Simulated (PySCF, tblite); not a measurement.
# C₂H₂O: changes of charge, part 3 of 3

tblite 0.8.0 and PySCF 2.14.0. Atoms count from 0.

## (25) Single point (C2H2O+ (doublet), [CH2]C#[O+]): wavefunction

Geometry: PBE0-D3(BJ)/ma-def2-SVP.

What the job is given:

```
{"job": {"kind": "sp", "xc": "MP2", "basis": "ma-def2-TZVP", "grid": 2}, "charge": 1, "multiplicity": 2}
C     -0.554812     0.026532    -0.072304
C      0.819038    -0.031305     0.068150
O      1.936356    -0.079022     0.182340
H     -1.036945     1.011071    -0.166244
H     -1.125664    -0.913927    -0.085555
```

Method: wavefunction single point, frozen core, gas phase.

What it wrote:

```text
final grid: 44368 points
cycle   1  E = -151.4783262042  dE = -4.410e-02  |g| = 1.078e-01  |ddm| = 2.515e-01
cycle   2  E = -151.4831092748  dE = -4.783e-03  |g| = 6.391e-02  |ddm| = 9.658e-02
cycle   3  E = -151.4849715471  dE = -1.862e-03  |g| = 2.576e-02  |ddm| = 3.835e-02
cycle   4  E = -151.4855411695  dE = -5.696e-04  |g| = 1.369e-02  |ddm| = 2.145e-02
cycle   5  E = -151.4860370665  dE = -4.959e-04  |g| = 7.592e-03  |ddm| = 2.909e-02
cycle   6  E = -151.4862395181  dE = -2.025e-04  |g| = 5.118e-03  |ddm| = 1.703e-02
cycle   7  E = -151.4863520010  dE = -1.125e-04  |g| = 3.903e-03  |ddm| = 1.265e-02
cycle   8  E = -151.4864607554  dE = -1.088e-04  |g| = 1.858e-03  |ddm| = 1.888e-02
cycle   9  E = -151.4864822160  dE = -2.146e-05  |g| = 5.737e-04  |ddm| = 1.122e-02
cycle  10  E = -151.4864830405  dE = -8.245e-07  |g| = 3.394e-04  |ddm| = 1.117e-03
cycle  11  E = -151.4864834743  dE = -4.338e-07  |g| = 1.793e-04  |ddm| = 8.981e-04
cycle  12  E = -151.4864836230  dE = -1.487e-07  |g| = 9.181e-05  |ddm| = 5.577e-04
cycle  13  E = -151.4864836538  dE = -3.088e-08  |g| = 5.320e-05  |ddm| = 2.544e-04
cycle  14  E = -151.4864836601  dE = -6.246e-09  |g| = 1.649e-05  |ddm| = 1.524e-04
converged SCF energy = -151.4864836601
E(HF, exact integrals) = -151.4865700397
E(MP2) = -151.9711655899
```

Wall time 4.5 s (1 thread of Arm Neoverse V1, shared host); peak memory 0.68 GiB.

## (26) Single point (C2H2O− (doublet)): wavefunction

Geometry: PBE0-D3(BJ)/ma-def2-SVP, that of another charge or spin state.

What the job is given:

```
{"job": {"kind": "sp", "xc": "MP2", "basis": "ma-def2-TZVP", "grid": 2}, "charge": -1, "multiplicity": 2}
C     -0.537083     0.020238    -0.063634
C      0.770384    -0.026838     0.071575
O      1.924028    -0.068810     0.190550
H     -1.034828     0.986868    -0.143187
H     -1.107320    -0.908430    -0.093457
```

With the program's defaults for keys left out, this is: wavefunction single point, frozen core, gas phase.

What it wrote:

```text
final grid: 44368 points
cycle   1  E = -151.7459942120  dE = -3.090e-04  |g| = 8.902e-03  |ddm| = 4.369e-02
cycle   2  E = -151.7460425279  dE = -4.832e-05  |g| = 6.193e-03  |ddm| = 4.389e+00
cycle   3  E = -151.7460647182  dE = -2.219e-05  |g| = 1.783e-03  |ddm| = 5.404e-01
cycle   4  E = -151.7460747846  dE = -1.007e-05  |g| = 9.944e-04  |ddm| = 1.196e+00
cycle   5  E = -151.7460827375  dE = -7.953e-06  |g| = 5.954e-04  |ddm| = 3.184e+00
cycle   6  E = -151.7460875815  dE = -4.844e-06  |g| = 4.298e-04  |ddm| = 5.979e+00
cycle   7  E = -151.7460911076  dE = -3.526e-06  |g| = 3.015e-04  |ddm| = 8.010e+00
cycle   8  E = -151.7460937059  dE = -2.598e-06  |g| = 1.232e-04  |ddm| = 1.287e+01
cycle   9  E = -151.7460940505  dE = -3.446e-07  |g| = 5.542e-05  |ddm| = 5.051e+00
cycle  10  E = -151.7460940878  dE = -3.727e-08  |g| = 2.991e-05  |ddm| = 1.355e+00
cycle  11  E = -151.7460940919  dE = -4.143e-09  |g| = 2.308e-05  |ddm| = 1.644e-02
converged SCF energy = -151.7460940919
E(HF, exact integrals) = -151.7461706525
E(MP2) = -152.2872570427
```

Run time: 4.8 s. Hardware: 1 thread of Arm Neoverse V1, shared host; peak memory 0.68 GiB.

## (27) Changes of charge: MP2/ma-def2-TZVP

This step combines the energies above: geometries from PBE0-D3(BJ)/ma-def2-SVP, zero-point and thermal terms from PBE0-D3(BJ)/ma-def2-SVP.

What the job is given:

```
{"job": {"kind": "rx", "dirs": [1, -1], "geom": {"xc": "PBE0", "basis": "ma-def2-SVP", "d3": "d3bj", "grid": 1}, "hess": 1, "level": {"xc": "MP2", "basis": "ma-def2-TZVP"}}, "charge": 0, "multiplicity": 1}
C     -0.537083     0.020238    -0.063634
C      0.770384    -0.026838     0.071575
O      1.924028    -0.068810     0.190550
H     -1.034828     0.986868    -0.143187
H     -1.107320    -0.908430    -0.093457
```

Output (the driver's rows laid out field by field):

```text
ionisation and electron attachment, MP2/ma-def2-TZVP // PBE0-D3(BJ)/ma-def2-SVP

row 1
  change                  oxidation
  charge                  1
  multiplicity            2
  vertical_ev             9.8452
  vertical_s2             0.839
  formula                 C2H2O
  smiles                  [CH2]C#[O+]
  kept                    yes
  pieces                  1
  point_group             C2v
  adiabatic_electronic_ev 9.5639
  adiabatic_ev            9.5531
  free_energy_ev          9.5334
  s2                      0.799
  bonds_moved             0 1 1.315 1.382; 1 2 1.161 1.124; 0 3 1.09 1.1; 0 4 1.09 1.1
  spin_on                 0 C 0.918; 2 O 0.373; 1 C -0.199
  charge_moved            0 C 0.384; 2 O 0.315; 1 C 0.133; 4 H 0.084
  vertical_back_ev        9.35
  relaxation_parent_ev    0.214
  relaxation_ion_ev       0.2812
  reorganisation_ev       0.4952

row 2
  change                  reduction
  charge                  -1
  multiplicity            2
  vertical_ev             -0.9627
  vertical_s2             0.751
```

It took 19 s on 1 thread of Arm Neoverse V1, shared host; peak memory 0.68 GiB.

Energy taken up on oxidation, or given off on reduction (eV; adiabatic with zero-point energy):

```
                    change      product  vertical  adiabatic  free energy  reorganisation  ⟨S²⟩
oxidation (multiplicity 2)  [CH2]C#[O+]      9.85       9.55         9.53            0.50  0.80
reduction (multiplicity 2)            –     -0.96          –            –               –     –
```

On oxidation to multiplicity 2 charge changes most on C0 (+0.38 e), O2 (+0.32 e), C1 (+0.13 e); the spin sits on C0 (0.92), O2 (0.37), C1 (-0.20); the bond C0–C1 goes from 1.315 to 1.382 Å.

## (28) Single point (C₂H₂O): HF/ma-def2-TZVP

Geometry: PBE0-D3(BJ)/ma-def2-SVP.

What the job is given:

```
{"job": {"kind": "sp", "xc": "HF", "basis": "ma-def2-TZVP", "grid": 2}, "charge": 0, "multiplicity": 1}
C     -0.537083     0.020238    -0.063634
C      0.770384    -0.026838     0.071575
O      1.924028    -0.068810     0.190550
H     -1.034828     0.986868    -0.143187
H     -1.107320    -0.908430    -0.093457
```

What it wrote:

```text
final grid: 44368 points
cycle   1  E = -151.7056370058  dE =  5.771e-01  |g| = 6.027e-01  |ddm| = 1.724e+00
cycle   2  E = -151.7482307034  dE = -4.259e-02  |g| = 4.796e-01  |ddm| = 5.528e-01
cycle   3  E = -151.7884047390  dE = -4.017e-02  |g| = 6.138e-02  |ddm| = 2.624e-01
cycle   4  E = -151.7895847893  dE = -1.180e-03  |g| = 2.028e-02  |ddm| = 5.611e-02
cycle   5  E = -151.7897843283  dE = -1.995e-04  |g| = 7.680e-03  |ddm| = 2.608e-02
cycle   6  E = -151.7898251892  dE = -4.086e-05  |g| = 3.470e-03  |ddm| = 9.638e-03
cycle   7  E = -151.7898388730  dE = -1.368e-05  |g| = 1.248e-03  |ddm| = 7.360e-03
cycle   8  E = -151.7898402777  dE = -1.405e-06  |g| = 2.601e-04  |ddm| = 2.620e-03
cycle   9  E = -151.7898403240  dE = -4.628e-08  |g| = 5.695e-05  |ddm| = 4.970e-04
cycle  10  E = -151.7898403261  dE = -2.086e-09  |g| = 1.287e-05  |ddm| = 9.841e-05
converged SCF energy = -151.7898403261
```

Wall time 0.4 s (1 thread of Arm Neoverse V1, shared host); peak memory 0.5 GiB.

## (29) Single point (C₂H₂O+ (doublet)): HF/ma-def2-TZVP

Geometry: PBE0-D3(BJ)/ma-def2-SVP, that of another charge or spin state.

What the job is given:

```
{"job": {"kind": "sp", "xc": "HF", "basis": "ma-def2-TZVP", "grid": 2}, "charge": 1, "multiplicity": 2}
C     -0.537083     0.020238    -0.063634
C      0.770384    -0.026838     0.071575
O      1.924028    -0.068810     0.190550
H     -1.034828     0.986868    -0.143187
H     -1.107320    -0.908430    -0.093457
```

What it wrote:

```text
final grid: 44368 points
cycle   1  E = -151.4669743856  dE = -4.414e-02  |g| = 9.976e-02  |ddm| = 2.529e-01
cycle   2  E = -151.4716762551  dE = -4.702e-03  |g| = 5.375e-02  |ddm| = 9.228e-02
cycle   3  E = -151.4732031247  dE = -1.527e-03  |g| = 2.892e-02  |ddm| = 3.626e-02
cycle   4  E = -151.4738942605  dE = -6.911e-04  |g| = 1.602e-02  |ddm| = 2.168e-02
cycle   5  E = -151.4746828852  dE = -7.886e-04  |g| = 1.057e-02  |ddm| = 3.320e-02
cycle   6  E = -151.4752067479  dE = -5.239e-04  |g| = 7.690e-03  |ddm| = 2.756e-02
cycle   7  E = -151.4755691221  dE = -3.624e-04  |g| = 5.658e-03  |ddm| = 2.619e-02
cycle   8  E = -151.4758291245  dE = -2.600e-04  |g| = 2.013e-03  |ddm| = 3.513e-02
cycle   9  E = -151.4758478154  dE = -1.869e-05  |g| = 6.568e-04  |ddm| = 1.002e-02
cycle  10  E = -151.4758488267  dE = -1.011e-06  |g| = 4.065e-04  |ddm| = 1.288e-03
cycle  11  E = -151.4758494358  dE = -6.091e-07  |g| = 2.593e-04  |ddm| = 9.067e-04
cycle  12  E = -151.4758496947  dE = -2.589e-07  |g| = 1.777e-04  |ddm| = 5.754e-04
cycle  13  E = -151.4758498728  dE = -1.781e-07  |g| = 7.174e-05  |ddm| = 7.247e-04
cycle  14  E = -151.4758498974  dE = -2.454e-08  |g| = 1.627e-05  |ddm| = 3.194e-04
cycle  15  E = -151.4758498979  dE = -5.631e-10  |g| = 4.040e-06  |ddm| = 5.481e-05
converged SCF energy = -151.4758498979
```

Run time: 0.7 s. Hardware: 1 thread of Arm Neoverse V1, shared host; peak memory 0.5 GiB.

## (30) Single point (C₂H₂O): HF/ma-def2-TZVP

Geometry: PBE0-D3(BJ)/ma-def2-SVP, that of another charge or spin state.

What the job is given:

```
{"job": {"kind": "sp", "xc": "HF", "basis": "ma-def2-TZVP", "grid": 2}, "charge": 0, "multiplicity": 1}
C     -0.554812     0.026532    -0.072304
C      0.819038    -0.031305     0.068150
O      1.936356    -0.079022     0.182340
H     -1.036945     1.011071    -0.166244
H     -1.125664    -0.913927    -0.085555
```

What it wrote:

```text
final grid: 44368 points
cycle   1  E = -151.7032860332  dE =  5.453e-01  |g| = 5.924e-01  |ddm| = 1.711e+00
cycle   2  E = -151.7482764228  dE = -4.499e-02  |g| = 4.492e-01  |ddm| = 5.174e-01
cycle   3  E = -151.7831000682  dE = -3.482e-02  |g| = 5.981e-02  |ddm| = 2.363e-01
cycle   4  E = -151.7841631047  dE = -1.063e-03  |g| = 2.009e-02  |ddm| = 5.314e-02
cycle   5  E = -151.7843305597  dE = -1.675e-04  |g| = 6.730e-03  |ddm| = 2.383e-02
cycle   6  E = -151.7843585836  dE = -2.802e-05  |g| = 3.046e-03  |ddm| = 7.612e-03
cycle   7  E = -151.7843683022  dE = -9.719e-06  |g| = 1.177e-03  |ddm| = 5.744e-03
cycle   8  E = -151.7843696268  dE = -1.325e-06  |g| = 2.568e-04  |ddm| = 2.411e-03
cycle   9  E = -151.7843696785  dE = -5.166e-08  |g| = 6.510e-05  |ddm| = 5.428e-04
cycle  10  E = -151.7843696807  dE = -2.184e-09  |g| = 1.401e-05  |ddm| = 1.187e-04
converged SCF energy = -151.7843696807
```

Wall time 0.4 s (1 thread of Arm Neoverse V1, shared host); peak memory 0.5 GiB.

## (31) Single point (C2H2O+ (doublet), [CH2]C#[O+]): HF/ma-def2-TZVP

Geometry: PBE0-D3(BJ)/ma-def2-SVP.

What the job is given:

```
{"job": {"kind": "sp", "xc": "HF", "basis": "ma-def2-TZVP", "grid": 2}, "charge": 1, "multiplicity": 2}
C     -0.554812     0.026532    -0.072304
C      0.819038    -0.031305     0.068150
O      1.936356    -0.079022     0.182340
H     -1.036945     1.011071    -0.166244
H     -1.125664    -0.913927    -0.085555
```

What it wrote:

```text
final grid: 44368 points
cycle   1  E = -151.4783262042  dE = -4.410e-02  |g| = 1.078e-01  |ddm| = 2.515e-01
cycle   2  E = -151.4831092748  dE = -4.783e-03  |g| = 6.391e-02  |ddm| = 9.658e-02
cycle   3  E = -151.4849715471  dE = -1.862e-03  |g| = 2.576e-02  |ddm| = 3.835e-02
cycle   4  E = -151.4855411695  dE = -5.696e-04  |g| = 1.369e-02  |ddm| = 2.145e-02
cycle   5  E = -151.4860370665  dE = -4.959e-04  |g| = 7.592e-03  |ddm| = 2.909e-02
cycle   6  E = -151.4862395181  dE = -2.025e-04  |g| = 5.118e-03  |ddm| = 1.703e-02
cycle   7  E = -151.4863520010  dE = -1.125e-04  |g| = 3.903e-03  |ddm| = 1.265e-02
cycle   8  E = -151.4864607554  dE = -1.088e-04  |g| = 1.858e-03  |ddm| = 1.888e-02
cycle   9  E = -151.4864822160  dE = -2.146e-05  |g| = 5.737e-04  |ddm| = 1.122e-02
cycle  10  E = -151.4864830405  dE = -8.245e-07  |g| = 3.394e-04  |ddm| = 1.117e-03
cycle  11  E = -151.4864834743  dE = -4.338e-07  |g| = 1.793e-04  |ddm| = 8.981e-04
cycle  12  E = -151.4864836230  dE = -1.487e-07  |g| = 9.181e-05  |ddm| = 5.577e-04
cycle  13  E = -151.4864836538  dE = -3.088e-08  |g| = 5.320e-05  |ddm| = 2.544e-04
cycle  14  E = -151.4864836601  dE = -6.246e-09  |g| = 1.649e-05  |ddm| = 1.524e-04
converged SCF energy = -151.4864836601
```

Run time: 0.66 s. Hardware: 1 thread of Arm Neoverse V1, shared host; peak memory 0.5 GiB.

## (32) Single point (C2H2O− (doublet)): HF/ma-def2-TZVP

Geometry: PBE0-D3(BJ)/ma-def2-SVP, that of another charge or spin state.

What the job is given:

```
{"job": {"kind": "sp", "xc": "HF", "basis": "ma-def2-TZVP", "grid": 2}, "charge": -1, "multiplicity": 2}
C     -0.537083     0.020238    -0.063634
C      0.770384    -0.026838     0.071575
O      1.924028    -0.068810     0.190550
H     -1.034828     0.986868    -0.143187
H     -1.107320    -0.908430    -0.093457
```

What it wrote:

```text
final grid: 44368 points
cycle   1  E = -151.7459942120  dE = -3.090e-04  |g| = 8.902e-03  |ddm| = 4.369e-02
cycle   2  E = -151.7460425279  dE = -4.832e-05  |g| = 6.193e-03  |ddm| = 4.389e+00
cycle   3  E = -151.7460647182  dE = -2.219e-05  |g| = 1.783e-03  |ddm| = 5.404e-01
cycle   4  E = -151.7460747846  dE = -1.007e-05  |g| = 9.944e-04  |ddm| = 1.196e+00
cycle   5  E = -151.7460827375  dE = -7.953e-06  |g| = 5.954e-04  |ddm| = 3.184e+00
cycle   6  E = -151.7460875815  dE = -4.844e-06  |g| = 4.298e-04  |ddm| = 5.979e+00
cycle   7  E = -151.7460911076  dE = -3.526e-06  |g| = 3.015e-04  |ddm| = 8.010e+00
cycle   8  E = -151.7460937059  dE = -2.598e-06  |g| = 1.232e-04  |ddm| = 1.287e+01
cycle   9  E = -151.7460940505  dE = -3.446e-07  |g| = 5.542e-05  |ddm| = 5.051e+00
cycle  10  E = -151.7460940878  dE = -3.727e-08  |g| = 2.991e-05  |ddm| = 1.355e+00
cycle  11  E = -151.7460940919  dE = -4.143e-09  |g| = 2.308e-05  |ddm| = 1.644e-02
converged SCF energy = -151.7460940919
```

It took 0.56 s on 1 thread of Arm Neoverse V1, shared host; peak memory 0.5 GiB.

## (33) Changes of charge: HF/ma-def2-TZVP

This step combines the energies above: geometries from PBE0-D3(BJ)/ma-def2-SVP, zero-point and thermal terms from PBE0-D3(BJ)/ma-def2-SVP.

What the job is given:

```
{"job": {"kind": "rx", "dirs": [1, -1], "geom": {"xc": "PBE0", "basis": "ma-def2-SVP", "d3": "d3bj", "grid": 1}, "hess": 1, "level": {"xc": "HF", "basis": "ma-def2-TZVP"}}, "charge": 0, "multiplicity": 1}
C     -0.537083     0.020238    -0.063634
C      0.770384    -0.026838     0.071575
O      1.924028    -0.068810     0.190550
H     -1.034828     0.986868    -0.143187
H     -1.107320    -0.908430    -0.093457
```

Output (the driver's rows laid out field by field):

```text
ionisation and electron attachment, HF/ma-def2-TZVP // PBE0-D3(BJ)/ma-def2-SVP

row 1
  change                  oxidation
  charge                  1
  multiplicity            2
  vertical_ev             8.5441
  vertical_s2             0.839
  formula                 C2H2O
  smiles                  [CH2]C#[O+]
  kept                    yes
  pieces                  1
  point_group             C2v
  adiabatic_electronic_ev 8.2548
  adiabatic_ev            8.2439
  free_energy_ev          8.2242
  s2                      0.799
  bonds_moved             0 1 1.315 1.382; 1 2 1.161 1.124; 0 3 1.09 1.1; 0 4 1.09 1.1
  spin_on                 0 C 0.918; 2 O 0.373; 1 C -0.199
  charge_moved            0 C 0.384; 2 O 0.315; 1 C 0.133; 4 H 0.084
  vertical_back_ev        8.1059
  relaxation_parent_ev    0.1489
  relaxation_ion_ev       0.2894
  reorganisation_ev       0.4383

row 2
  change                  reduction
  charge                  -1
  multiplicity            2
  vertical_ev             -1.1904
  vertical_s2             0.751
```

Run time: 2.9 s. Hardware: 1 thread of Arm Neoverse V1, shared host; peak memory 0.5 GiB.

Energy taken up on oxidation, or given off on reduction (eV; adiabatic with zero-point energy):

```
                    change      product  vertical  adiabatic  free energy  reorganisation  ⟨S²⟩
oxidation (multiplicity 2)  [CH2]C#[O+]      8.54       8.24         8.22            0.44  0.80
reduction (multiplicity 2)            –     -1.19          –            –               –     –
```

On oxidation to multiplicity 2 charge changes most on C0 (+0.38 e), O2 (+0.32 e), C1 (+0.13 e); the spin sits on C0 (0.92), O2 (0.37), C1 (-0.20); the bond C0–C1 goes from 1.315 to 1.382 Å.

## (34) Results

The summary covers parts 1 to 3.

| quantity | value |
| --- | --- |
| strongest single infrared mode (GFN2-xTB) | 2308 cm⁻¹, 952 km/mol |
| zero-point energy (GFN2-xTB) | 19.4 kcal/mol |
| point group | C2v |
| rotational constants (main isotopes) | 278.60, 10.27, 9.91 GHz |
| ionisation energy (wB97X-D3(BJ)/ma-def2-TZVP) | vertical 9.81 eV, adiabatic 9.62 eV |
| electron affinity (wB97X-D3(BJ)/ma-def2-TZVP) | vertical -0.99 eV (unbound: the value hangs on the basis) |
| ionisation energy (CCSD(T)/ma-def2-TZVP) | vertical 9.64 eV, adiabatic 9.45 eV |
| electron affinity (CCSD(T)/ma-def2-TZVP) | vertical -0.93 eV (unbound: the value hangs on the basis) |
| ionisation energy (MP2/ma-def2-TZVP) | vertical 9.85 eV, adiabatic 9.55 eV |
| electron affinity (MP2/ma-def2-TZVP) | vertical -0.96 eV (unbound: the value hangs on the basis) |
| ionisation energy (HF/ma-def2-TZVP) | vertical 8.54 eV, adiabatic 8.24 eV |
| electron affinity (HF/ma-def2-TZVP) | vertical -1.19 eV (unbound: the value hangs on the basis) |

In words: All 9 modes are real, so the xTB geometry is a minimum. The strongest single mode, at 2308 cm⁻¹, moves mainly C1. GFN2-xTB is a fitted tight-binding method: band positions and strengths are rough. Its intensities can rank the bands wrongly. The optimisation took 2 steps and gained 0.040 eV; among the close pairs (by a distance rule), C0–C1 changed most, from 1.289 to 1.315 Å (PBE0/ma-def2-SVP). At wB97X-D3(BJ)/ma-def2-TZVP, relaxation with the zero-point term after oxidation moves the energy taken up from 9.81 eV (vertical) to 9.62 eV (adiabatic, with zero-point energy).

Measured adiabatic value: 9.56 eV (“Study of the Synchrotron Photoionization Oxidation of Alpha-Angelica Lactone (AAL) Initiated by O(3P) at 298, 550, and 700 K”, 2021, pmc:8271512); the calculated adiabatic value at wB97X-D3(BJ)/ma-def2-TZVP, 9.62 eV, differs by +0.06 eV.
